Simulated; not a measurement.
# A point defect in GaAs: Mg on a Ga site

What does a Mg on a Ga site cost in GaAs, and how do its neighbours move? It is set in a cell of 32 host atoms, in the charges 0, -1.

Method: DFT PBEsol, scalar-relativistic, plane waves, PAW.

**The experiment to reproduce.**

From a printed reference work, textbook, for a bulk crystal of GaAs at 298 K: lattice constant a 5.65325 ± 0.00002 Å.

How close the calculation comes is told below.

### 1 The structure to begin with

It takes space group F-43m (No. 216, cubic). The conventional cell has a = 5.750 Å, b = 5.750 Å, c = 5.750 Å, α = 90.00°, β = 90.00°, γ = 90.00°. Ga (site symmetry -43m) has 4 As at 2.49 Å as nearest neighbours. Around As (site symmetry -43m) lie 4 Ga at 2.49 Å.

Coordinates:

```cif
data_structure
_symmetry_space_group_name_H-M 'F-43m'
_symmetry_Int_Tables_number 216
_cell_length_a 5.7502
_cell_length_b 5.7502
_cell_length_c 5.7502
_cell_angle_alpha 90.000
_cell_angle_beta 90.000
_cell_angle_gamma 90.000
_cell_volume 190.13
loop_
_atom_site_label
_atom_site_type_symbol
_atom_site_symmetry_multiplicity
_atom_site_Wyckoff_symbol
_atom_site_fract_x
_atom_site_fract_y
_atom_site_fract_z
_atom_site_occupancy
Ga1 Ga 4 a 0.00000 0.00000 0.00000 1
As1 As 4 c 0.25000 0.25000 0.25000 1
```

The structure comes from the Materials Project (structure only).

### 2 Probe: one point at the start

Contents of input.yaml:

```yaml
crystal:
  lattice:
    - [0.0, 2.87509105, 2.87509105]
    - [2.87509105, 0.0, 2.87509105]
    - [2.87509105, 2.87509105, 0.0]
  atoms:
    - { symbol: Ga, position: [0.0, 0.0, 0.0] }
    - { symbol: As, position: [0.75, 0.75, 0.75] }
basis:
  ecutwfc: 420
kpoints:
  mp_grid: { grid: [6, 6, 6] }
hamiltonian:
  xc: pbesol
scf:
  occupations: { method: gaussian, width: 0.1 }
output:
  forces: true
  stress: true
  eigenvalues: true
```

Started as:

```bash
$ dft run input.yaml --threads 4 --pin off --max-ram 8192MiB --backend cpu --events-out ev --progress --plain --runs-dir out
```

Log, shortened:

```text
[...]
SCF converged after 6 iterations
Free energy (F): -8556.811889 eV
[...]
E sigma→0 (E₀):  -8556.811515 eV
Entropy (-TS):   -0.000749 eV (-0.375 meV/atom)
Fermi energy:    7.456700 eV
[...]
--- Forces (eV/Å), atoms counted from 1 ---
  atom   1  Ga    -0.00000000     0.00000000     0.00000000
  atom   2  As     0.00000000    -0.00000000     0.00000000
[...]
--- Stress (GPa, compression-positive) ---
       -2.905627      -0.000000      -0.000000
        0.000000      -2.905627       0.000000
       -0.000000       0.000000      -2.905627
  P = ⅓ Tr σ = -2.9056 GPa (-29.056 kbar)
--- Band table (eV; the first three rows and the last of 16) ---
  k-point 0: bands = ["-27.7195", "-27.7195", "-27.7195", "-27.7113", "-27.7113", "-7.3240", "-7.3240", "-7.3240", "-7.2566", "-7.2566", "-5.0118", "7.3879", "7.3879", "7.3879", "7.4574", "11.0660", "11.0660", "11.0660"]
[...]
```

Run time: 1 s. Hardware: 4 threads of Arm Neoverse N1, shared host; peak memory 0.32 GiB.

From the probe: pressure -2.9 GPa, largest force 0.00 eV/Å, gap on this mesh 0.07 eV. The gap decides the next run's mesh: 10×10×10 points and a smearing of 0.01 eV.

### 3 The relaxation

Changes to input.yaml since step 2:

```diff
@@ -11,3 +11,3 @@
 kpoints:
-  mp_grid: { grid: [6, 6, 6] }
+  mp_grid: { grid: [10, 10, 10] }
 hamiltonian:
@@ -15,3 +15,3 @@
 scf:
-  occupations: { method: gaussian, width: 0.1 }
+  occupations: { method: gaussian, width: 0.01 }
 output:
@@ -20 +20,6 @@
   eigenvalues: true
+relax:
+  adjacent_minimum: "off"
+  f_tol: 0.005
+  max_steps: 80
+  cell: { stress_tol: 0.05 }
```

Started as:

```bash
$ dft run input.yaml --threads 4 --pin off --max-ram 8192MiB --backend cpu --events-out ev --progress --plain --runs-dir out
```

Log:

```text
Warning: RAYON_NUM_THREADS=4 ignored (pool sized by the plan → 4); use --threads N
Engine: dft, aarch64-unknown-linux-gnu
Pseudopotentials: kind: paw
Pseudopotential: Ga, paw, valence charge 13, recommended cutoff 420 eV (normal), Ga.paw
Pseudopotential: As, paw, valence charge 15, recommended cutoff 420 eV (normal), As.paw
Functional definition: PBEsol
  exchange = pbesol_x
  correlation = pbesol_c
Crystal: 2 atoms, lattice volume = 47.532 Å³
Basis set: ecut = 420 eV, 941 PW (Γ), exchange–correlation on 60×60×60 points (8 copies of the dense FFT grid, shifted against one another)
Bands: 18, of which v1, the nominal top of the filled ones, is band 14 counted from 1 (13 counted from 0)
Symmetry: 24 space group operations
Space group: F-43m (ITA 216), of the structure as read, at distance tolerance 3.6e-5 Å
k-points: 47 of 1000 (time reversal used)
Non-local potential: Ga, projectors of the file, l = 0: 2, l = 1: 2, l = 2: 3, l = 3: 1
Non-local potential: As, projectors of the file, l = 0: 2, l = 1: 2, l = 2: 3, l = 3: 1
PAW form: soft (Blöchl's): semilocal exchange-correlation on the pseudo side does not see the compensation charge
PAW frozen core: Ga, regenerated for the run's functional, and the local potential with it (the file was generated under x = pbe(κ = 0.804, μ = 0.2195149727645171), c = pbe(β = 0.06672455060314922))
PAW frozen core: As, regenerated for the run's functional, and the local potential with it (the file was generated under x = pbe(κ = 0.804, μ = 0.2195149727645171), c = pbe(β = 0.06672455060314922))
PAW one-centre angular grid: Ga, 590 points (default); XC on 64 Gauss nodes
PAW one-centre angular grid: As, 590 points (default); XC on 64 Gauss nodes
Initial density: superposition of atomic densities (neutral atoms: chi_scale 0, normalization atom), corrected by the library's trained network
Initial wavefunctions: pseudopotential atomic-orbital guess
Functional: x = pbesol(κ = 0.804, μ = 0.12345679012345678), c = pbesol(β = 0.046)
SCF iter   1: F=—  HF=-8556.840424 eV  |F-HF|=—  |Δ(HF+E_count)|=         —  Δρ=3.40e-3  dr2=9.11e-3  ethr=1.77e-3  ⟨swp⟩=6.0  Hψ=3938  notcnv=0
preconditioner: auto → none  [insulator: Δε(μ)=0.058 eV  Ē_g=15.163 eV  σ=0.010 eV  W_gap=1.00  n_scr=14 (ndim 8)  ℏωp=22.9 eV  f_vac=0.105  D(μ)=0.00/eV (n_scr^D=0)  ε∞_Penn≈3.3]
SCF iter   2: F=—  HF=-8556.837268 eV  |F-HF|=—  |Δ(HF+E_count)|=   3.16e-3  Δρ=1.15e-3  dr2=6.42e-4  ethr=3.25e-5  ⟨swp⟩=2.3  Hψ=1638  notcnv=0
SCF iter   3: F=—  HF=-8556.837310 eV  |F-HF|=—  |Δ(HF+E_count)|=   4.17e-5  Δρ=4.42e-4  dr2=1.04e-4  ethr=2.29e-6  ⟨swp⟩=2.0  Hψ=1469  notcnv=0
SCF iter   4: F=—  HF=-8556.837318 eV  |F-HF|=—  |Δ(HF+E_count)|=   7.45e-6  Δρ=2.07e-4  dr2=1.31e-5  ethr=3.72e-7  ⟨swp⟩=2.0  Hψ=1446  notcnv=0
SCF iter   5: F=—  HF=-8556.837326 eV  |F-HF|=—  |Δ(HF+E_count)|=   8.68e-6  Δρ=3.98e-5  dr2=4.46e-7  ethr=4.69e-8  ⟨swp⟩=2.0  Hψ=1269  notcnv=0
SCF iter   6: F=-8556.837327 eV  HF=-8556.837327 eV  |F-HF|=4.37e-9  |Δ(HF+E_count)|=   4.45e-7  Δρ=4.38e-6  dr2=6.05e-9  ethr=3.57e-10  ⟨swp⟩=5.1  Hψ=3657  notcnv=0
SCF 1 converged in 6 iterations: F = -8556.837327 eV  dr2 = 6.05e-9
relax step   1: F+E_penalty+E_count = -8556.83732673 eV  Δ(F+E_penalty+E_count) = +0.000e0 eV  max|allowed force component| = 9.368e-17 eV/Å  Δτ_max = 0.0000 Å  P = -2.971 GPa  Ω = 47.532 Å³  (6 SCF iters, dr2 threshold 1.00e-7 eV, accepted)
[... 12 lines left out ...]
relax step   2: F+E_penalty+E_count = -8556.85884783 eV  Δ(F+E_penalty+E_count) = -2.152e-2 eV  max|allowed force component| = 2.707e-17 eV/Å  Δτ_max = 0.0000 Å  P = -0.439 GPa  Ω = 45.600 Å³  energy of the carried Pulay correction = +3.478e-4 eV  (5 SCF iters, dr2 threshold 2.00e-7 eV, accepted)
[... 8 lines left out ...]
relax step   3: F+E_penalty+E_count = -8556.85930587 eV  Δ(F+E_penalty+E_count) = -4.580e-4 eV  max|allowed force component| = 1.677e-17 eV/Å  Δτ_max = 0.0000 Å  P = +0.042 GPa  Ω = 45.281 Å³  energy of the carried Pulay correction = +4.066e-4 eV  (4 SCF iters, dr2 threshold 2.00e-7 eV, accepted)
[... 11 lines left out ...]
relax step   4: F+E_penalty+E_count = -8556.85891084 eV  Δ(F+E_penalty+E_count) = +3.950e-4 eV  max|allowed force component| = 3.296e-17 eV/Å  Δτ_max = 0.0000 Å  P = +0.040 GPa  Ω = 45.281 Å³  stress off target by 4.04e-2 GPa  SCF on the basis re-selected at this cell (its energy is not comparable with the rows above)  (6 SCF iters)
basis re-selected at this cell: Δ(F+E_penalty+E_count) = +3.950e-4 eV, ΔP = -0.001 GPa vs the last step (what re-selecting the basis moved, of the pressure what is left beyond the Pulay correction that the steps carried, after the strain that the cell walked since its last selection, with what the two solves' SCF thresholds leave and, on support functions, any second-order correction that the steps lacked; it is no measure of the basis error at this ecutwfc). The dense FFT grid was sized anew with the basis: this SCF ran on 27×27×27 points, the steps before it on 30×30×30, so part of this shift can come from that change (see relax.cell in the input reference). This SCF's stress stands 4.04e-2 GPa from its target on what of the cell is left free (relax.cell.stress_tol is 5.00e-2 GPa) and its largest allowed force component is 3.30e-17 eV/Å (relax.f_tol is 5.00e-3 eV/Å): within both
SCF converged after 6 iterations
Free energy (F): -8556.858911 eV
Harris-Foulkes:  -8556.858911 eV  (|F-HF|=0.00e0)
Internal energy: -8556.858911 eV  (E = F + TS)
E sigma→0 (E₀):  -8556.858911 eV
Fermi energy:    8.231645 eV
--- Per-component energies (eV) ---
  E_band       = -316.977091
  E_kinetic    = 219.360311
  E_local      = -3922.110595  (includes V_loc(G=0)·N_el)
  E_nonlocal   = -242.304892
  E_hartree    = 1973.019011
  E_xc         = -147.231758
  E_vxc        = -137.416392  (∫ρ·V_xc dr)
  E_paw        = -3742.720979  (= ΣΔE_a)
  E_vpaw       = -180.543370  (= ΣTr[D̂ρ^β])
  E_aug_tail   = -0.000137  (compensation charges beyond the density's cutoff)
  E_ewald      = -2696.699279
  E_core_change = 1.829407  (= ΣΔE_core)
  E_smearing   = -0.000000  (= −TS)
  E_closure    = -0.000000  (closes the sum)
  Σ components = -8556.858911   (vs F -8556.858911, Δ=0.00e0)
--- Forces (eV/Å), atoms counted from 1 ---
  atom   1  Ga    -0.00000000    -0.00000000     0.00000000
  atom   2  As     0.00000000     0.00000000    -0.00000000
  max |Σ_I F_I| component: 6.36e-17 eV/Å
--- Stress (GPa, compression-positive) ---
        0.040418      -0.000000       0.000000
       -0.000000       0.040418       0.000000
       -0.000000       0.000000       0.040418
  P = ⅓ Tr σ = 0.0404 GPa (0.404 kbar)
--- Band table (eV; the first three rows and the last of 47) ---
  k-point 0: bands = ["-27.1484", "-27.1484", "-27.1484", "-27.1385", "-27.1385", "-6.7601", "-6.7601", "-6.7601", "-6.6813", "-6.6813", "-4.7173", "8.0189", "8.0189", "8.0189", "8.4441", "11.7192", "11.7192", "11.7192"]
  k-point 1: bands = ["-27.1483", "-27.1483", "-27.1483", "-27.1384", "-27.1384", "-6.7692", "-6.7577", "-6.7577", "-6.6814", "-6.6814", "-4.5996", "6.4793", "7.8595", "7.8595", "9.4331", "11.9532", "11.9552", "11.9552"]
  k-point 2: bands = ["-27.1483", "-27.1481", "-27.1481", "-27.1384", "-27.1384", "-6.7913", "-6.7520", "-6.7520", "-6.6814", "-6.6814", "-4.2618", "4.6975", "7.5164", "7.5164", "9.5338", "12.4144", "12.4144", "13.0993"]
  k-point 46: bands = ["-27.1483", "-27.1474", "-27.1466", "-27.1386", "-27.1378", "-6.8615", "-6.7268", "-6.7156", "-6.6938", "-6.6764", "-2.1634", "1.3618", "4.5348", "4.7075", "11.8493", "12.0085", "14.2507", "14.6381"]
--- Relaxed structure (3 steps of the walk, 3 accepted, 1 SCFs on fresh bases) ---
  F+E_penalty+E_count = -8556.85891084 eV   max|allowed force component| = 3.296e-17 eV/Å   (the final SCF, on the basis selected at the relaxed cell)
  cell:  # Å, volume = 45.2812 Å³
    - [-7.388289447698606e-34, 2.8289764091312137, 2.8289764091312137]
    - [2.8289764091312137, 5.5794323760206705e-33, 2.8289764091312137]
    - [2.8289764091312137, 2.8289764091312137, 5.299186914211414e-33]
  atoms:
    - { symbol: Ga, position: [7.912809393662236e-34, -8.052365114890847e-34, -7.1312973547820155e-34] }
    - { symbol: As, position: [0.7500000000000001, 0.7500000000000001, 0.7500000000000001] }
```

Wall time 8.2 s (4 threads of Arm Neoverse N1, shared host); peak memory 0.4 GiB.

Step by step:

| step | energy from step 1 (eV/cell) | largest force component (eV/Å) | pressure (GPa) | volume (Å³) |
| --- | --- | --- | --- | --- |
| 1 | 0.0000 | 0.0000 | -2.97 | 47.53 |
| 2 | -0.0215 | 0.0000 | -0.44 | 45.60 |
| 3 | -0.0220 | 0.0000 | 0.04 | 45.28 |
| 4 | -0.0216 | 0.0000 | 0.04 | 45.28 |

Step 1 is the start. Step 4 repeats the geometry before it on a plane-wave basis chosen anew for that cell, so its energy need not be comparable with the rows above.

Lengths and angles in the start's conventional setting:

|  | before | after | change |
| --- | --- | --- | --- |
| a (Å) | 5.750 | 5.658 | -1.6 % |
| b (Å) | 5.750 | 5.658 | -1.6 % |
| c (Å) | 5.750 | 5.658 | -1.6 % |
| volume (Å³/atom) | 23.77 | 22.64 | -4.7 % |
| shortest distance (Å) | 2.490 | 2.450 | -1.6 % |
| space group (0.01 Å) | F-43m | F-43m | same |

Forces and stress were held to the start's 24 operations: a distortion of lower symmetry was not tested.

### 4 Variant: xc_grid 2, mp_grid.shift [0.5, 0.5, 0.5]

Contents of input.yaml:

```yaml
crystal:
  lattice:
    - [0.0, 2.8289764091, 2.8289764091]
    - [2.8289764091, 0.0, 2.8289764091]
    - [2.8289764091, 2.8289764091, 0.0]
  atoms:
    - { symbol: Ga, position: [0.0, 0.0, 0.0] }
    - { symbol: As, position: [0.75, 0.75, 0.75] }
basis:
  ecutwfc: 420
  xc_grid: 2
kpoints:
  mp_grid: { grid: [10, 10, 10], shift: [0.5, 0.5, 0.5] }
hamiltonian:
  xc: pbesol
scf:
  occupations: { method: gaussian, width: 0.01 }
output:
  forces: true
  eigenvalues: true
  stress: true
```

Started as:

```bash
$ dft run input.yaml --threads 4 --pin off --max-ram 8192MiB --backend cpu --events-out ev --progress --plain --runs-dir out
```

Log, shortened:

```text
Warning: crystal.symmetry: narrowed to the stabiliser of the k-point mesh — unitary ops 24 → 6; excluded 18 operations that carry a point of the 10×10×10 mesh (shift [0.5, 0.5, 0.5]) off the mesh (the run samples exactly the mesh kpoints.mp_grid names, as under crystal.symmetry.detect: [...]
Warning: RAYON_NUM_THREADS=4 ignored (pool sized by the plan → 4); use --threads N
[...]
[... 3 set-up lines as earlier in the session ...]
[...]
E sigma→0 (E₀):  -8556.860374 eV
Fermi energy:    8.468544 eV
[...]
--- Forces (eV/Å), atoms counted from 1 ---
  atom   1  Ga     0.00150535     0.00150535     0.00150535
  atom   2  As    -0.00150545    -0.00150545    -0.00150545
[...]
--- Stress (GPa, compression-positive) ---
        0.059355      -0.004794      -0.004794
       -0.004794       0.059355      -0.004794
       -0.004794      -0.004794       0.059355
  P = ⅓ Tr σ = 0.0594 GPa (0.594 kbar)
--- Band table (eV; the first three rows and the last of 110) ---
  k-point 0: bands = ["-27.1503", "-27.1497", "-27.1497", "-27.1400", "-27.1400", "-6.7617", "-6.7585", "-6.7585", "-6.6803", "-6.6803", "-4.6884", "7.3598", "7.9755", "7.9755", "8.9748", "11.7557", "11.7830", "11.7830"]
[...]
```

Run time: 4 s. Hardware: 4 threads of Arm Neoverse N1, shared host; peak memory 0.41 GiB.

| run | ending | energy change | pressure (GPa) | gap (eV) | force (eV/Å) | cycles | time |
| --- | --- | --- | --- | --- | --- | --- | --- |
| step 3 | converged | 0 | 0.0 | 0.43 | 0.00 | - | 8.2 s |
| variant | converged | -0.7 meV/atom | 0.1 | 0.99 | 0.00 | 6 | 4 s |

A gap read on a mesh depends on which points the mesh holds, and a coarse mesh shifts the density too.

### 5 Seeking the band edges of the host

Contents of input.yaml:

```yaml
crystal:
  lattice:
    - [0.0, 2.8289764091, 2.8289764091]
    - [2.8289764091, 0.0, 2.8289764091]
    - [2.8289764091, 2.8289764091, 0.0]
  atoms:
    - { symbol: Ga, position: [0.0, 0.0, 0.0] }
    - { symbol: As, position: [0.75, 0.75, 0.75] }
basis:
  ecutwfc: 420
  xc_grid: 2
kpoints:
  mp_grid: { grid: [10, 10, 10] }
  band_path: { path: [VBM, CBM], npoints: 2 }
hamiltonian:
  xc: pbesol
scf:
  occupations: { method: gaussian, width: 0.02 }
output:
  forces: true
  stress: true
  eigenvalues: true
```

Started as:

```bash
$ dft run input.yaml --threads 4 --pin off --max-ram 8192MiB --backend cpu --events-out ev --progress --plain --runs-dir out
```

Log, shortened:

```text
[...]
SCF converged after 6 iterations
Free energy (F): -8556.858911 eV
[...]
E sigma→0 (E₀):  -8556.858911 eV
Fermi energy:    8.232068 eV
[...]
--- Forces (eV/Å), atoms counted from 1 ---
  atom   1  Ga    -0.00000000     0.00000000     0.00000000
  atom   2  As     0.00000000    -0.00000000     0.00000000
[...]
--- Stress (GPa, compression-positive) ---
        0.040338       0.000000      -0.000000
       -0.000000       0.040338       0.000000
       -0.000000       0.000000       0.040338
  P = ⅓ Tr σ = 0.0403 GPa (0.403 kbar)
--- Band table (eV; the first three rows and the last of 47) ---
  k-point 0: bands = ["-27.1482", "-27.1482", "-27.1482", "-27.1383", "-27.1383", "-6.7599", "-6.7599", "-6.7599", "-6.6811", "-6.6811", "-4.7172", "8.0189", "8.0189", "8.0189", "8.4442", "11.7193", "11.7193", "11.7193"]
[...]
```

Run time: 3.7 s. Hardware: 4 threads of Arm Neoverse N1, shared host; peak memory 0.36 GiB.

bands.tsv puts the valence top at k = (0.000, 0.000, 0.000) and the conduction bottom at (0.000, 0.000, 0.000) (fractions of the reciprocal vectors), 0.425 eV apart.

(Continued in part 2 of 3.)
